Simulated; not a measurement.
# TiO2: response to strain, part 2 of 2

Aim: deform TiO2 (zz strain of +1 %) and compute stress, forces and field gradients with LAPW, PAW and all-electron datasets made for the crystal.

DFT PBE; a database cell (COD). «Crystal datasets» are all-electron PAW datasets made for this crystal. The steps go on from the part before.

**5. All-electron PAW on datasets made for the crystal**

The input, input.yaml:

```yaml
crystal:
  lattice:
    - [-1.8925, 1.8925, 4.80457]
    - [1.8925, -1.8925, 4.80457]
    - [1.8925, 1.8925, -4.80457]
  atoms:
    - { symbol: Ti, position: [0.0, 0.0, 0.0] }
    - { symbol: Ti, position: [0.75, 0.25, 0.5] }
    - { symbol: O, position: [0.2066, 0.2066, 0.0] }
    - { symbol: O, position: [0.9566, 0.4566, 0.5] }
    - { symbol: O, position: [0.5434, 0.0434, 0.5] }
    - { symbol: O, position: [0.7934, 0.7934, 0.0] }
kpoints:
  mp_grid: { grid: [13, 13, 13] }
scf:
  occupations: { method: fermi_dirac, width: 0.08 }
hamiltonian:
  xc: pbe
  pseudopotentials: { kind: all_electron, datasets: crystal }
output:
  forces: true
  stress: true
  eigenvalues: true
  efg: { contact_densities: true }
```

Command:

```console
> dft run input.yaml --threads 2 --pin off --max-ram 6144MiB --backend cpu --events-out ev --progress --plain --runs-dir out
```

The program printed:

```text
basis.fft_grid_basis auto: the FFT boxes are laid along the combinations [[1, 0, 1], [0, 1, 1], [0, 0, 1]] of the cell's own vectors, 3.785, 3.785 and 5.500 Å long. The dense box has 27×27×40 points. Along the cell's own vectors, as sized, it would have 40×40×40, 2.19 times as many. Of the 16 symmetry operations that the crystal satisfies within crystal.symmetry.tolerance (time reversal apart; of a slab, those that keep its plane) the dense box along the cell's own vectors carries 16, and the one as laid loses 14 of those. basis.fft_grid_basis: typed keeps the cell's own vectors: state it where this run's energies or levels are differenced outside the engine with another run's, or held beside a run that keeps those vectors.
hamiltonian.pseudopotentials.datasets: crystal makes datasets for this crystal and solves the spheres of its atoms anew in each pass: cutoff 460.0 eV, the density's 1840.0 eV; for an error of 0.50 meV an atom under PBE, 3.0 meV for the cell; an energy difference from a run of another recipe may be off by several times the error for the cell, under r2SCAN by more, where some 0.1 meV an atom stays at smaller errors; O in spheres of 0.900 Å, 6 of its electrons in bands; Ti in spheres of 1.032 Å, 12 of its electrons in bands
Engine: dft
Pseudopotentials: kind: all_electron
Pseudopotential: Ti, paw, valence charge 12, recommended cutoff 460 eV (normal), Koelling and Harmon's equation, gaussian nucleus
Pseudopotential: O, paw, valence charge 6, recommended cutoff 460 eV (normal), Koelling and Harmon's equation, gaussian nucleus
Functional definition: PBE
  parameter kappa = 0.804
  parameter beta = 0.06672455060314922
  exchange = pbe_x(kappa = kappa, mu = beta*pi^2/3)
  correlation = pbe_c(beta = beta)
Crystal: 6 atoms, lattice volume = 68.831 Å³
Basis set: ecut = 460 eV, 1565 PW (Γ), FFT grids on a1+a3, a2+a3, a3, exchange–correlation on 54×54×80 points (8 copies of the dense FFT grid, shifted against one another)
Bands: 30, of which v1, the nominal top of the filled ones, is band 24 counted from 1 (23 counted from 0)
Symmetry: 16 space group operations
Space group: I41/amd (ITA 141), of the structure as read, at distance tolerance 4.1e-5 Å
k-points: 196 of 2197
Non-local potential: Ti, projectors of the file, l = 0: 2, l = 1: 2, l = 2: 2
Non-local potential: O, projectors of the file, l = 0: 1, l = 1: 2
PAW form: soft (Blöchl's): semilocal exchange-correlation on the pseudo side does not see the compensation charge
PAW one-centre angular grid: Ti, 590 points (default); XC on its mesh's 1855 points in the sphere
PAW one-centre angular grid: O, 110 points (default); XC on its mesh's 1909 points in the sphere
Initial density: superposition of atomic densities (neutral atoms: chi_scale 0, normalization atom)
Initial wavefunctions: pseudopotential atomic-orbital guess
Functional: x = pbe(κ = 0.804, μ = 0.2195149727645171), c = pbe(β = 0.06672455060314922)
iter 1 solved again at ethr=8.58e-2 eV; its pass at ethr=1.00e-1 eV (dr2=4.12e1 eV) is discarded
SCF iter   1: F=—  HF=-54678.087471 eV  |F-HF|=—  |Δ(HF+E_count)|=         —  Δρ=2.49e-1  dr2=4.10e1  ethr=8.58e-2  ⟨swp⟩=2.0  Hψ=27468  notcnv=0
preconditioner: auto → none  [insulator: Δε(μ)=6.370 eV  Ē_g=19.234 eV  σ=0.080 eV  W_gap=1.00  n_scr=14 (ndim 8)  ℏωp=29.7 eV  f_vac=0.000  D(μ)=0.00/eV (n_scr^D=0)  ε∞_Penn≈3.4]
SCF iter   2: F=—  HF=-54683.161363 eV  |F-HF|=—  |Δ(HF+E_count)|=    5.07e0  Δρ=5.50e-1  dr2=2.09e2  ethr=8.53e-2  ⟨swp⟩=4.3  Hψ=18091  notcnv=0  recentre
SCF iter   3: F=—  HF=-54671.530952 eV  |F-HF|=—  |Δ(HF+E_count)|=    1.16e1  Δρ=1.37e-1  dr2=1.39e1  ethr=8.53e-2  ⟨swp⟩=4.2  Hψ=17682  notcnv=0
SCF iter   4: F=—  HF=-54668.827664 eV  |F-HF|=—  |Δ(HF+E_count)|=    2.70e0  Δρ=5.01e-2  dr2=1.93e0  ethr=2.91e-2  ⟨swp⟩=3.0  Hψ=12372  notcnv=0
SCF iter   5: F=—  HF=-54668.867917 eV  |F-HF|=—  |Δ(HF+E_count)|=   4.03e-2  Δρ=4.81e-2  dr2=1.70e0  ethr=4.01e-3  ⟨swp⟩=4.1  Hψ=18311  notcnv=0
SCF iter   6: F=—  HF=-54668.690325 eV  |F-HF|=—  |Δ(HF+E_count)|=   1.78e-1  Δρ=3.08e-2  dr2=7.25e-1  ethr=3.55e-3  ⟨swp⟩=2.0  Hψ=11760  notcnv=0
SCF iter   7: F=—  HF=-54668.606932 eV  |F-HF|=—  |Δ(HF+E_count)|=   8.34e-2  Δρ=1.22e-2  dr2=1.10e-1  ethr=1.51e-3  ⟨swp⟩=3.0  Hψ=14112  notcnv=0
SCF iter   8: F=—  HF=-54668.595035 eV  |F-HF|=—  |Δ(HF+E_count)|=   1.19e-2  Δρ=8.00e-3  dr2=4.91e-2  ethr=2.29e-4  ⟨swp⟩=2.2  Hψ=10943  notcnv=0  defer=8
SCF iter   9: F=—  HF=-54668.588662 eV  |F-HF|=—  |Δ(HF+E_count)|=   6.37e-3  Δρ=3.04e-3  dr2=7.14e-3  ethr=1.02e-4  ⟨swp⟩=3.0  Hψ=12243  notcnv=0
iter 10 solved again at ethr=3.42e-7 eV; its pass at ethr=1.49e-5 eV (dr2=1.64e-4 eV) is discarded
SCF iter  10: F=—  HF=-54668.589345 eV  |F-HF|=—  |Δ(HF+E_count)|=   6.83e-4  Δρ=4.47e-4  dr2=1.34e-4  ethr=3.42e-7  ⟨swp⟩=3.3  Hψ=26873  notcnv=0
eigensolver tolerance schedule: the retry pair's looser diagonalisation over-reported the residual by 0.23 of it (diagonalisation noise at 0.23 of the residual, at the tolerance the schedule requests for it); recorded, not acted on — ethr = c·dr2/N_el stays at c = 1.0e-1
SCF iter  11: F=—  HF=-54668.589303 eV  |F-HF|=—  |Δ(HF+E_count)|=   4.16e-5  Δρ=8.57e-5  dr2=5.21e-6  ethr=2.79e-7  ⟨swp⟩=3.0  Hψ=11227  notcnv=0
SCF iter  12: F=—  HF=-54668.589088 eV  |F-HF|=—  |Δ(HF+E_count)|=   2.15e-4  Δρ=1.30e-5  dr2=8.41e-8  ethr=1.09e-8  ⟨swp⟩=3.6  Hψ=13299  notcnv=0
SCF iter  13: F=-54668.589088 eV  HF=-54668.589088 eV  |F-HF|=4.67e-9  |Δ(HF+E_count)|=   3.56e-9  Δρ=4.67e-6  dr2=7.57e-9  ethr=1.75e-10  ⟨swp⟩=3.9  Hψ=13012  notcnv=0
SCF 1 converged in 13 iterations: F = -54668.589092 eV  dr2 = 7.57e-9
  Residual-converged pass: ⟨swp⟩=4.0  Hψ=15412  notcnv=0  max |occ|·‖R‖ = 6.6e-6 eV (tolerance 6.7e-6 eV)  dr2=6.62e-9  dr2_onsite=4.29e-9  max |Δocc| = 1.1e-11
SCF converged after 13 iterations
Free energy (F): -54668.589092 eV
Harris-Foulkes:  -54668.589092 eV  (|F-HF|=4.67e-9)
Internal energy: -54668.589092 eV  (E = F + TS)
E sigma→0 (E₀):  -54668.589092 eV
Entropy (-TS):   -0.000000 eV (-0.000 meV/atom)
Past the cutoff: the bands carry plane waves up to 1.75 times it, of which those up to 1.5 times it add -0.000150 eV an atom, each by itself; the spheres take 0.000139 eV an atom off the energy for waves past 1.75 times it
By the cutoff:   a pressure is off by up to 0.006 GPa (1.2 times the spheres' own share and the shells' term, over an atom's volume, and 0.004 GPa: a bound that held against runs at twice the plane waves)
Past the cutoffs: a stress includes 0.0015 GPa for waves and charges beyond them, in addition to the slope of what the spheres take
In the spheres:  the bands' charges fall short by 4.0e-7 e at most (sound up to 1e-3)
Fermi energy:    8.603811 eV
--- Per-component energies (eV) ---
  The terms above E_closure are by the made datasets' own strengths, without shells solved beside the bands.
--- Forces (eV/Å), atoms counted from 1 ---
  atom   1  Ti     0.00000000     0.00000000     0.00000000
  atom   2  Ti     0.00000000     0.00000000     0.00000000
  atom   3  O      0.00000000     0.00000000     0.14471699
  atom   4  O      0.00000000    -0.00000000     0.14471699
  atom   5  O     -0.00000000     0.00000000    -0.14471699
  atom   6  O      0.00000000    -0.00000000    -0.14471699
  max |Σ_I F_I| component: 2.78e-17 eV/Å
--- Stress (GPa, compression-positive) ---
        3.140125       0.000000      -0.000000
        0.000000       3.140125       0.000000
        0.000000       0.000000       4.452162
  P = ⅓ Tr σ = 3.5775 GPa (35.775 kbar)
--- PAW observables at the nuclei: V_zz in 10²¹ V/m², potentials from the cell's mean, atoms counted from 1 ---
  atom   1  Ti V_zz =    +0.761671   η = 0.0000   by run symmetry: allowed
            electrostatic potential = -2525.376440 V   contact ρ = 56839.679612 e/Å³
  atom   2  Ti V_zz =    +0.761671   η = 0.0000   by run symmetry: allowed
            electrostatic potential = -2525.376440 V   contact ρ = 56839.679612 e/Å³
  atom   3  O  V_zz =    +1.809644   η = 0.2774   by run symmetry: allowed
            electrostatic potential = -623.267727 V   contact ρ = 2157.906532 e/Å³
  atom   4  O  V_zz =    +1.809644   η = 0.2774   by run symmetry: allowed
            electrostatic potential = -623.267727 V   contact ρ = 2157.906534 e/Å³
  atom   5  O  V_zz =    +1.809644   η = 0.2774   by run symmetry: allowed
            electrostatic potential = -623.267727 V   contact ρ = 2157.906532 e/Å³
  atom   6  O  V_zz =    +1.809644   η = 0.2774   by run symmetry: allowed
            electrostatic potential = -623.267727 V   contact ρ = 2157.906534 e/Å³
--- Band table (eV; the first three rows and the last of 196) ---
  k-point 0: bands = ["-48.9090", "-48.8521", "-25.3797", "-25.1462", "-25.1462", "-25.0786", "-25.0786", "-24.9968", "-10.1856", "-9.1533", "-9.0508", "-8.6807", "3.4853", "3.6061", "3.6061", "4.0349", "5.3946", "5.3946", "5.4353", "6.6570", "6.6686", "6.6686", "6.9932", "6.9932", "9.5778", "10.2846", "11.4906"]
  k-point 1: bands = ["-48.9079", "-48.8527", "-25.3790", "-25.1571", "-25.1499", "-25.0847", "-25.0788", "-24.9947", "-10.1292", "-9.1192", "-9.0268", "-8.6650", "3.4772", "3.4804", "3.5386", "4.0399", "5.2755", "5.4596", "5.5080", "6.5228", "6.5474", "6.6782", "6.6975", "7.0727", "9.8430", "10.3273", "11.1997"]
  k-point 2: bands = ["-48.9047", "-48.8545", "-25.3770", "-25.1852", "-25.1599", "-25.1014", "-25.0786", "-24.9915", "-9.9680", "-9.0265", "-8.9584", "-8.6220", "3.2047", "3.3713", "3.4512", "4.0791", "4.9885", "5.4993", "5.6035", "6.0680", "6.1891", "6.2691", "6.7699", "7.1940", "10.3794", "10.4047", "10.7712"]
  k-point 195: bands = ["-48.8809", "-48.8801", "-25.2091", "-25.1948", "-25.1680", "-25.1570", "-25.0562", "-25.0559", "-9.6100", "-9.5769", "-8.9423", "-8.9228", "3.5133", "3.6914", "3.7801", "3.8212", "5.3115", "5.3896", "6.0766", "6.1361", "6.1854", "6.2632", "7.2381", "7.2488", "9.9589", "10.0465", "11.1304"]
```

It took 37 s on 2 threads of Intel Xeon 6975P-C (Granite Rapids), shared host; peak memory 1.8 GiB.

In short: pressure 3.58 GPa; gap on the k mesh 2.16 eV (an odd mesh misses the zone boundary); largest force 0.145 eV/Å; Vzz Ti1 0.76 (η = 0.00), O3 1.81 (η = 0.28) (10²¹ V/m²).

**6. Stress and forces compared**

Stress (GPa, compression positive):

```
          method    xx    yy    zz    yz    xz    xy
            LAPW  3.13  3.13  4.45  0.00  0.00  0.00
             PAW  3.11  3.11  4.43  0.00  0.00  0.00
crystal datasets  3.14  3.14  4.45  0.00  0.00  0.00
```

Forces (eV/Å):

```
atom  LAPW x  LAPW y  LAPW z  PAW x  PAW y   PAW z  crystal datasets x  crystal datasets y  crystal datasets z
 Ti1   0.000   0.000   0.000  0.000  0.000   0.000               0.000               0.000               0.000
 Ti2   0.000   0.000   0.000  0.000  0.000   0.000               0.000               0.000               0.000
  O3   0.000   0.000   0.145  0.000  0.000   0.141               0.000               0.000               0.145
  O4   0.000   0.000   0.145  0.000  0.000   0.141               0.000               0.000               0.145
  O5   0.000   0.000  -0.145  0.000  0.000  -0.141               0.000               0.000              -0.145
  O6   0.000   0.000  -0.145  0.000  0.000  -0.141               0.000               0.000              -0.145
```

```
          method  pressure (GPa)  gap on the k mesh (eV)  largest force (eV/Å)  Vzz Ti1 (10²¹ V/m²)  Vzz O3 (10²¹ V/m²)  SCF cycles, all passes
            LAPW            3.57                    2.16                 0.145                    –                   –                      12
             PAW            3.55                    2.16                 0.141                 0.74                1.89                       7
crystal datasets            3.58                    2.16                 0.145                 0.76                1.81                      13
```

**7. Summary of results**

What follows sums up all 2 parts.

| quantity | value |
| --- | --- |
| pressure | LAPW 3.57, PAW 3.55, crystal datasets 3.58 GPa |
| largest shear or deviatoric stress (LAPW) | 0.88 GPa |

The largest part of the stress beyond the pressure is 0.88 GPa in size, in the zz component; the atoms are carried along and not relaxed. No run of the undeformed cell stands beside it, so the pressure holds what the given cell had before the change. PAW: stress within 0.02 GPa of LAPW, forces within 3 meV/Å. Crystal datasets: stress within 0.01 GPa of LAPW, forces within 1 meV/Å.
